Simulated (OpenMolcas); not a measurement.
**PBE/def2-QZVPPD (RICD fitting) run of HNO2 (nitrous acid)**

Aim: the vertical singlet–triplet gap of HNO2 (nitrous acid) at PBE/def2-QZVPPD (RICD fitting), from 2 runs. 

The calculation is run with OpenMolcas 26.06.

**What is known from experiment.**

Nitrous acid has planar trans and cis conformers, which need separate calculations. For the ideal gas at 0 K, a reference work gives formation enthalpies from the elements of $-17.37 \pm 0.32$ kcal/mol (trans) and $-16.85 \pm 0.32$ kcal/mol (cis) [1]. Another compilation gives $-78.66$ and $-76.57$ kJ/mol, respectively, for the gas [2]; these fit room temperature rather than 0 K, since the thermal shift makes the formation enthalpy more negative by roughly 6 kJ/mol. Both place trans lower, by $0.52$ kcal/mol [1] and $2.09$ kJ/mol [2]. Zero-point energy makes the 0 K formation enthalpies less negative than static reaction energies, by roughly 5 kcal/mol. The total dipole moment of the gas-phase cis conformer is compiled as $1.423$ D [4].

Infrared spectra were taken at 11 K in solid argon, on material sublimed from electron-irradiated ice and redeposited with the argon; both conformers were identified by comparison with literature band positions [3]. The trans lines include the O–H stretch at $3568.4$ cm$^{-1}$, the N=O stretch at $1688.1$ cm$^{-1}$ and, as the lower member of a close pair, the N–O–H bend at $1263.8$ cm$^{-1}$ [3]. For cis, the N=O stretch lies at $1632.8$ cm$^{-1}$ and the N–O stretch at $850.2$ cm$^{-1}$ [3]. These are anharmonic fundamentals of a molecule held in a matrix. A harmonic calculation should place the O–H stretch higher, by roughly 200 cm$^{-1}$, mostly through anharmonicity, with a smaller contribution from the lowering of this mode by argon.

Sources

[1] a printed reference work, on enthalpies of formation of small gas molecules
[2] a printed reference work, on thermochemical data and chemical exergy of inorganic compounds
[3] "VIZSLA -- Versatile Ice Zigzag Sublimation Setup for Laboratory Astrochemistry" (2021, arXiv:2107.00445)
[4] a printed reference work, on electric dipole moments of small molecules

This is context; the session makes no direct comparison.

### Step 1. The structure to begin with

The species is HNO2 (4 atoms), meant as a singlet with charge 0. SMILES: `O=NO`. Geometry: relaxed at GFN2-xTB.

Bond lengths: O1–N2 1.181 Å, N2–O3 1.392 Å, O3–H4 0.968 Å. Angles: O1–N2–O3 113.7°, N2–O3–H4 106.9°.

### Step 2. A single-point energy at PBE/def2-QZVPPD (RICD fitting)

job.inp

```
>>> EXPORT MOLCAS_PRINT=2

&GATEWAY
  BasLib = $CurrDir
  Coord
  4
  bohr
  O      0.80256669     0.08634159     2.78037294
  N      0.60340845    -0.77747112     0.73185313
  O     -0.67514245     0.78595599    -0.95499199
  H     -0.73081378    -0.09482646    -2.55723408
  Basis = def2-QZVPPD
  Group = NoSym
  RICD

&SEWARD

&SCF
  KSDFT = PBE
  PrOrbitals = 0
```

The basis set def2-QZVPPD is read from a file made from the Basis Set Exchange's data (not shown).

The run is started by

```bash
$ export MOLCAS_MEM=1860
$ pymolcas job.inp > job.log
```

What it wrote:

```text
--- Start Module: gateway ---
[...]
--- Stop Module: gateway /rc=_RC_ALL_IS_WELL_ ---
[...]
--- Start Module: seward ---
[...]
      Basis functions          228
--- Stop Module: seward /rc=_RC_ALL_IS_WELL_ ---
[...]
--- Start Module: scf ---
[...]
       Convergence after  16 Iterations
[...]
::    Total KS-DFT energy                            -205.6131861465
[...]
      Total spin, S                                     0.0000000000
[...]
      Total electronic charge=   24.000000
      Total            charge=   -0.000000
[...]
      Dipole Moment (debye):
      Origin of the operator (angstrom)=    0.1098    0.0334    0.4151
                   X= -3.6651E-01               Y= -5.6395E-01               Z= -2.1146E+00           Total=  2.2190E+00
      Quadrupole Moment (debye*angstrom):
[...]
--- Stop Module: scf /rc=_RC_ALL_IS_WELL_ ---
[...]
```

Run time: 35 s. Hardware: 1 thread of Arm Neoverse V1, shared host; peak memory 0.66 GiB.

### Step 3. The triplet, same level

job.inp

```
&GATEWAY
BasLib=$CurrDir
Coord
4
bohr
O      0.80256669     0.08634159     2.78037294
N      0.60340845    -0.77747112     0.73185313
O     -0.67514245     0.78595599    -0.95499199
H     -0.73081378    -0.09482646    -2.55723408
Basis=def2-QZVPPD
Group=NoSym
RICD
&SEWARD
&SCF
UHF
Spin=3
KSDFT=PBE
PrOrbitals=0
```

The basis set def2-QZVPPD is read from a file made from the Basis Set Exchange's data (not shown).

The run is started by

```bash
$ export MOLCAS_MEM=1860
$ pymolcas job.inp > job.log
```

What it wrote:

```text
--- Start Module: gateway ---
[...]
--- Stop Module: gateway /rc=_RC_ALL_IS_WELL_ ---
[...]
--- Start Module: seward ---
[...]
      Basis functions          228
--- Stop Module: seward /rc=_RC_ALL_IS_WELL_ ---
[...]
--- Start Module: scf ---
[...]
       Convergence after  23 Iterations
[...]
::    Total KS-DFT energy                            -205.5232820399
[...]
      Total spin, S                                     1.0013692098
[...]
      Total electronic charge=   24.000000
      Total            charge=   -0.000000
[...]
      Dipole Moment (debye):
      Origin of the operator (angstrom)=    0.1098    0.0334    0.4151
                   X= -3.9611E-01               Y= -6.0403E-01               Z= -2.2766E+00           Total=  2.3884E+00
      Quadrupole Moment (debye*angstrom):
[...]
--- Stop Module: scf /rc=_RC_ALL_IS_WELL_ ---
[...]
```

Wall time 61 s (1 thread of Arm Neoverse V1, shared host); peak memory 0.66 GiB.

### Step 4. What came out

At PBE/def2-QZVPPD (RICD fitting):

```
                                        quantity          value
                           singlet: total energy  -205.61319 Eh
                          singlet: dipole moment         2.22 D
                            singlet: HOMO energy       -6.50 eV
                            singlet: LUMO energy       -3.51 eV
                          singlet: HOMO–LUMO gap        2.99 eV
                           triplet: total energy  -205.52328 Eh
                          triplet: dipole moment         2.39 D
     triplet: HOMO energy (highest over α and β)       -3.85 eV
                                   triplet: ⟨S²⟩          2.004
vertical energy of the triplet above the singlet       2.446 eV
```

What this shows: At this shape the triplet lies 2.45 eV (56 kcal/mol) above the singlet.
